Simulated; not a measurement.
# Trifluoromethane (CHF₃): a spread of methods and bases, part 2 of 2

Gaussian basis; the settings change from run to run. Earlier steps stand in the parts before.

### Step 6. HSE06/def2-TZVPD

Options: atoms shaken by 0.08 Å, the search for lower states set to light.

in.yaml

```yaml
crystal:
  periodic: [false, false, false]
  atoms:
    - {symbol: F, position_ang: [-0.644884, -0.286144, 1.037791]}
    - {symbol: C, position_ang: [0.124662, 0.117256, -0.161657]}
    - {symbol: F, position_ang: [0.993638, -0.724807, -0.086232]}
    - {symbol: F, position_ang: [-0.758546, -0.040082, -1.074202]}
    - {symbol: H, position_ang: [0.511994, 0.991319, 0.192205]}
basis:
  gaussian: {orbitals: def2-TZVPD}
hamiltonian: {xc: {name: HSE06}}
scf: {lower_state_search: light}
```

Started as:

```bash
$ dft run in.yaml --threads 2 --pin off --events-out ev --progress --plain --max-ram 32768MiB --backend cpu
```

What it wrote:

```text
Functional definition: HSE06
  name "HSE06"
  cite "Heyd, Scuseria & Ernzerhof, J. Chem. Phys. 118, 8207 (2003) doi:10.1063/1.1564060"
  cite "Krukau, Vydrov, Izmaylov & Scuseria, J. Chem. Phys. 125, 224106 (2006) doi:10.1063/1.2404663"
  cite "Heyd & Scuseria, J. Chem. Phys. 120, 7274 (2004) doi:10.1063/1.1668634"
  cite "Ernzerhof & Perdew, J. Chem. Phys. 109, 3313 (1998) doi:10.1063/1.476928"
  cite "Perdew, Burke & Ernzerhof, Phys. Rev. Lett. 77, 3865 (1996) doi:10.1103/PhysRevLett.77.3865"
  parent pbe
  parameter a = 0.25
  parameter omega = 0.11/bohr
  # The whole range is PBE's own exchange, as in plane waves. The composition of these papers is wPBEh.
  exchange = pbe_x - a*pbe_x_sr(omega) + a*exact_x_sr(omega)
  correlation = pbe_c
816 factors; their error is unknown
67 factors; integrals over basis functions are off by at most 5.9e-6 eV
mean field evaluation 1: about -9195.8188 eV, gradient 3.7e1 eV
mean field evaluation 2: about -9193.6630 eV, gradient 5.5e1 eV
mean field evaluation 4: about -9197.6009 eV, gradient 2.2e0 eV
mean field evaluation 8: about -9197.6072 eV, gradient 2.3e-2 eV
mean field -9197.62833121 eV, -338.0066067956 hartree, gradient 6.6e-5 eV, S^2 0.000000; 0 other end points of the search recorded, 0 dependent functions left out
reference -9197.62838084 eV, -338.0066086195 hartree; 17, 17 occupied and 149, 149 virtual orbitals, 816 factors
Total energy: -9197.62838084 eV, -338.0066086195 hartree
```

Wall time 4.1 s (2 threads, shared host).

### Step 7. PBE-QIDH/cc-pVTZ-DK

This run has multiplicity 3, a grid of angular degree 11, the search for lower states set to full.

in.yaml

```yaml
crystal:
  periodic: [false, false, false]
  atoms:
    - {symbol: F, position_ang: [-0.668654, -0.329700, 1.079191]}
    - {symbol: C, position_ang: [0.019501, 0.056359, 0.006823]}
    - {symbol: F, position_ang: [1.047346, -0.773770, -0.157468]}
    - {symbol: F, position_ang: [-0.772567, -0.035087, -1.059417]}
    - {symbol: H, position_ang: [0.374374, 1.082208, 0.130871]}
basis:
  gaussian: {orbitals: cc-pVTZ-DK, final_grid: {core_spheres: 5, valence_spheres: 4, degree: 11}}
magnetization: {spin_polarized: true, initial_magnetization: 2}
hamiltonian: {xc: {name: PBE-QIDH}}
scf: {lower_state_search: full}
output: {forces: true}
```

Same command.

What it wrote:

```text
Functional definition: PBE-QIDH
  name "PBE-QIDH"
  cite "Brémond, Sancho-García, Pérez-Jiménez & Adamo, J. Chem. Phys. 141, 031101 (2014) doi:10.1063/1.4890314"
  cite "Perdew, Burke & Ernzerhof, Phys. Rev. Lett. 77, 3865 (1996) doi:10.1103/PhysRevLett.77.3865"
  parameter a = 3^(-1/3)
  parameter c = 1/3
  exchange = (1 - a)*pbe_x + a*exact_x
  correlation = (1 - c)*pbe_c + c*(mp2_os + mp2_ss)
833 factors; integrals over basis functions are off by at most 1.3e-3 eV
mean field evaluation 1: about -9182.2975 eV, gradient 2.2e1 eV
mean field evaluation 2: about -9182.4911 eV, gradient 2.2e1 eV
mean field evaluation 4: about -9184.4797 eV, gradient 3.7e0 eV
mean field evaluation 8: about -9184.6184 eV, gradient 2.6e-1 eV
mean field evaluation 16: about -9184.6199 eV, gradient 1.2e-3 eV
mean field evaluation 32: about -9184.6196 eV, gradient 9.9e-2 eV
mean field evaluation 64: about -9184.6199 eV, gradient 2.6e-3 eV
a density is far from that of the atoms, so the factors are made again for it
857 factors; integrals over basis functions are off by at most 1.3e-3 eV
mean field evaluation 96: about -9184.6199 eV, gradient 2.6e-2 eV
mean field evaluation 128: about -9184.6199 eV, gradient 3.1e-3 eV
mean field evaluation 160: about -9184.6199 eV, gradient 1.3e-4 eV
mean field -9184.61992477 eV, -337.5285566762 hartree, gradient 2.4e-6 eV, S^2 2.009096; 3 other end points of the search recorded, 0 dependent functions left out
4 core orbitals not correlated: weight in the atoms' cores, before any rotation towards them, 1.000 or more for the frozen orbitals, at most 0.000 for the correlated occupied ones
reference -9184.61993015 eV, -337.5285568740 hartree; 14, 12 occupied and 116, 118 virtual orbitals, 857 factors
second order -27.85881601 eV of doubles, -0.00000000 eV of singles
the calculation of the forces begins
Total energy: -9193.90620215 eV, -337.8698210757 hartree
Relativity: scalar
Atom 0 at    -0.668654    -0.329700     1.079191 Å, force     1.136945     1.835915    -0.774979 eV/Å
Atom 1 at     0.019501     0.056359     0.006823 Å, force    -5.164558   -15.072636    -1.753944 eV/Å
Atom 2 at     1.047346    -0.773770    -0.157468 Å, force    -0.401629     2.234073     0.333817 eV/Å
Atom 3 at    -0.772567    -0.035087    -1.059417 Å, force     1.221129     1.624810     1.110994 eV/Å
Atom 4 at     0.374374     1.082208     0.130871 Å, force     3.208113     9.377839     1.084112 eV/Å
Dipole moment:    -0.288181    -0.833724    -0.100499 e Å
```

It took 31 s on 2 threads, shared host.

Largest force 16.029 eV/Å, dipole 4.26 D, ⟨S²⟩ 2.009.

### Step 8. wPBEh/def2-mTZVPP

Set apart from the defaults: unrestricted orbitals, a grid of angular degree 11.

in.yaml

```yaml
crystal:
  periodic: [false, false, false]
  atoms:
    - {symbol: F, position_ang: [-0.668654, -0.329700, 1.079191]}
    - {symbol: C, position_ang: [0.019501, 0.056359, 0.006823]}
    - {symbol: F, position_ang: [1.047346, -0.773770, -0.157468]}
    - {symbol: F, position_ang: [-0.772567, -0.035087, -1.059417]}
    - {symbol: H, position_ang: [0.374374, 1.082208, 0.130871]}
basis:
  gaussian: {orbitals: def2-mTZVPP, final_grid: {core_spheres: 5, valence_spheres: 4, degree: 11}}
magnetization: {spin_polarized: true, initial_magnetization: 0}
hamiltonian: {xc: {name: wPBEh}}
```

Same command.

What it wrote:

```text
Functional definition: wPBEh
  name "wPBEh"
  cite "Heyd, Scuseria & Ernzerhof, J. Chem. Phys. 118, 8207 (2003) doi:10.1063/1.1564060"
  cite "Krukau, Vydrov, Izmaylov & Scuseria, J. Chem. Phys. 125, 224106 (2006) doi:10.1063/1.2404663"
  cite "Heyd & Scuseria, J. Chem. Phys. 120, 7274 (2004) doi:10.1063/1.1668634"
  cite "Ernzerhof & Perdew, J. Chem. Phys. 109, 3313 (1998) doi:10.1063/1.476928"
  cite "Perdew, Burke & Ernzerhof, Phys. Rev. Lett. 77, 3865 (1996) doi:10.1103/PhysRevLett.77.3865"
  parent pbe
  parameter a = 0.25
  parameter omega = 0.11/bohr
  exchange = wpbe_x - a*pbe_x_sr(omega) + a*exact_x_sr(omega)
  correlation = pbe_c
731 factors; their error is unknown
53 factors; integrals over basis functions are off by at most 3.3e-7 eV
mean field evaluation 1: about -9198.1509 eV, gradient 2.6e1 eV
mean field evaluation 2: about -9196.6090 eV, gradient 3.6e1 eV
mean field evaluation 4: about -9199.8161 eV, gradient 6.1e-1 eV
mean field evaluation 8: about -9199.8593 eV, gradient 3.5e-3 eV
mean field -9199.85928571 eV, -338.0885928613 hartree, gradient 3.4e-5 eV, S^2 0.000000; 0 other end points of the search recorded, 0 dependent functions left out
reference -9199.85931461 eV, -338.0885939234 hartree; 17, 17 occupied and 79, 79 virtual orbitals, 731 factors
Total energy: -9199.85931461 eV, -338.0885939234 hartree
```

Wall time 2.4 s (2 threads, shared host).

⟨S²⟩ 0.000.

### Step 9. CAM-B3LYP/def2-SVPD

Options: high accuracy.

in.yaml: that of step 8 with these lines changed.

```diff
@@ -9,4 +9,5 @@
 basis:
-  gaussian: {orbitals: def2-mTZVPP, final_grid: {core_spheres: 5, valence_spheres: 4, degree: 11}}
-magnetization: {spin_polarized: true, initial_magnetization: 0}
-hamiltonian: {xc: {name: wPBEh}}
+  gaussian: {orbitals: def2-SVPD}
+hamiltonian: {xc: {name: CAM-B3LYP}}
+accuracy: high
+output: {forces: true}
```

Same command.

What it wrote:

```text
Functional definition: CAM-B3LYP
  name "CAM-B3LYP"
  cite "Yanai, Tew & Handy, Chem. Phys. Lett. 393, 51 (2004) doi:10.1016/j.cplett.2004.06.011"
  cite "Iikura, Tsuneda, Yanai & Hirao, J. Chem. Phys. 115, 3540 (2001) doi:10.1063/1.1383587"
  cite "Becke, Phys. Rev. A 38, 3098 (1988) doi:10.1103/PhysRevA.38.3098"
  cite "Lee, Yang & Parr, Phys. Rev. B 37, 785 (1988) doi:10.1103/PhysRevB.37.785"
  cite "Vosko, Wilk & Nusair, Can. J. Phys. 58, 1200 (1980) doi:10.1139/p80-159"
  parameter alpha = 0.19
  parameter beta = 0.46
  parameter omega = 0.33/bohr
  parameter ac = 0.81
  # Exact exchange under (alpha + beta erf(omega r))/r, Becke's under what is left of 1/r.
  exchange = (1 - alpha - beta)*b88_x + beta*b88_x_sr(omega) + alpha*exact_x + beta*exact_x_lr(omega)
  correlation = (1 - ac)*vwn5_c + ac*lyp_c
1953 factors; integrals over basis functions are off by at most 3.5e-9 eV
413 factors; integrals over basis functions are off by at most 1.5e-9 eV
mean field evaluation 1: about -9192.8590 eV, gradient 4.0e1 eV
mean field evaluation 2: about -9191.9840 eV, gradient 4.9e1 eV
mean field evaluation 4: about -9195.2272 eV, gradient 2.5e-1 eV
mean field evaluation 8: about -9195.3356 eV, gradient 3.4e-3 eV
mean field evaluation 16: about -9195.3356 eV, gradient 1.4e-6 eV
mean field -9195.33557643 eV, -337.9223496116 hartree, gradient 2.2e-8 eV, S^2 0.000000; 0 other end points of the search recorded, 0 dependent functions left out
the calculation of the forces begins
reference -9195.33559274 eV, -337.9223502109 hartree; 17, 17 occupied and 80, 80 virtual orbitals, 1953 factors
Total energy: -9195.33559274 eV, -337.9223502109 hartree
Atom 0 at    -0.668654    -0.329700     1.079191 Å, force    -0.067660    -0.041908     0.102092 eV/Å
Atom 1 at     0.019501     0.056359     0.006823 Å, force    -0.014905    -0.042395    -0.005459 eV/Å
Atom 2 at     1.047346    -0.773770    -0.157468 Å, force     0.096731    -0.084449    -0.016379 eV/Å
Atom 3 at    -0.772567    -0.035087    -1.059417 Å, force    -0.077438    -0.013851    -0.102480 eV/Å
Atom 4 at     0.374374     1.082208     0.130871 Å, force     0.063272     0.182603     0.022225 eV/Å
Dipole moment:     0.113147     0.327048     0.039564 e Å
```

Wall time 8 s (2 threads, shared host).

Largest force 0.195 eV/Å, dipole 1.67 D.

### Step 10. B3LYP5/def2-mTZVPP

This run has charge +1, multiplicity 2, density fitting with def2-universal-jkfit.

in.yaml: that of step 9 with these lines changed.

```diff
@@ -9,5 +9,5 @@
 basis:
-  gaussian: {orbitals: def2-SVPD}
-hamiltonian: {xc: {name: CAM-B3LYP}}
-accuracy: high
-output: {forces: true}
+  gaussian: {orbitals: def2-mTZVPP, fitting: {mean_field: def2-universal-jkfit}}
+total_charge: 1
+magnetization: {spin_polarized: true, initial_magnetization: 1}
+hamiltonian: {xc: {name: B3LYP5}}
```

Same command.

What it wrote:

```text
Functional definition: B3LYP5
  name "B3LYP5"
  cite "Stephens, Devlin, Chabalowski & Frisch, J. Phys. Chem. 98, 11623 (1994) doi:10.1021/j100096a001"
  cite "Becke, Phys. Rev. A 38, 3098 (1988) doi:10.1103/PhysRevA.38.3098"
  cite "Lee, Yang & Parr, Phys. Rev. B 37, 785 (1988) doi:10.1103/PhysRevB.37.785"
  cite "Vosko, Wilk & Nusair, Can. J. Phys. 58, 1200 (1980) doi:10.1139/p80-159"
  parameter a0 = 0.2
  parameter ax = 0.72
  parameter ac = 0.81
  exchange = (1 - a0 - ax)*slater_x + ax*b88_x + a0*exact_x
  correlation = (1 - ac)*vwn5_c + ac*lyp_c
324 factors; integrals over basis functions are off by at most 1.6e0 eV
mean field evaluation 1: about -9183.6632 eV, gradient 5.0e1 eV
mean field evaluation 2: about -9174.5403 eV, gradient 7.7e1 eV
mean field evaluation 4: about -9190.1418 eV, gradient 1.7e0 eV
mean field evaluation 8: about -9190.1506 eV, gradient 7.8e-2 eV
mean field evaluation 16: about -9190.1506 eV, gradient 5.1e-5 eV
mean field evaluation 32: about -9189.9505 eV, gradient 2.2e0 eV
mean field -9190.15060798 eV, -337.7318055354 hartree, gradient 7.3e-6 eV, S^2 0.755067; 3 other end points of the search recorded, 0 dependent functions left out
reference -9190.15075150 eV, -337.7318108098 hartree; 17, 16 occupied and 79, 80 virtual orbitals, 324 factors
Total energy: -9190.15075150 eV, -337.7318108098 hartree
```

Run time: 4.9 s. Hardware: 2 threads, shared host.

⟨S²⟩ 0.755.

### Step 11. All runs side by side

| level | charge | multiplicity | geometry | functions | energy (eV) | time |
| --- | --- | --- | --- | --- | --- | --- |
| wPBEh/6-31G | 0 | 1 | relaxed | 38 | -9193.227 | 1.3 s |
| RPBE/aug-cc-pVDZ | -1 | 2 | scaled | 101 | -9201.970 | 24 s |
| PBE-QIDH/pcseg-2 | 0 | 1 | shaken | 134 | -9195.289 | 4.7 s |
| SVWN5/def2-mTZVPP | 0 | 3 | relaxed | 96 | -9136.085 | 26 s |
| HSE06/def2-TZVPD | 0 | 1 | shaken | 166 | -9197.628 | 4.1 s |
| PBE-QIDH/cc-pVTZ-DK | 0 | 3 | relaxed | 134 | -9193.906 | 31 s |
| wPBEh/def2-mTZVPP | 0 | 1 | relaxed | 96 | -9199.859 | 2.4 s |
| CAM-B3LYP/def2-SVPD | 0 | 1 | relaxed | 97 | -9195.336 | 8 s |
| B3LYP5/def2-mTZVPP | 1 | 2 | relaxed | 96 | -9190.151 | 4.9 s |

### Step 12. What came out

This closing draws on all 2 parts.

| quantity | value |
| --- | --- |
| runs | 9 |
| quickest | wPBEh/6-31G, 1.3 s |
| slowest | PBE-QIDH/cc-pVTZ-DK, 31 s |
| spread of total energies, same state and geometry | 6.6 eV |
| dipole, same state and geometry | 1.67 to 1.80 D |

PBE-QIDH/cc-pVTZ-DK took 23 times as long as wPBEh/6-31G. The jobs differ in tasks and options as well as level. The totals spread over 7 eV; they can't be compared across methods or bases. At the PBE0-D4/def2-TZVP geometry and in the same state, runs without warnings or point charges leave forces up to 2.32 eV/Å (wPBEh/6-31G).
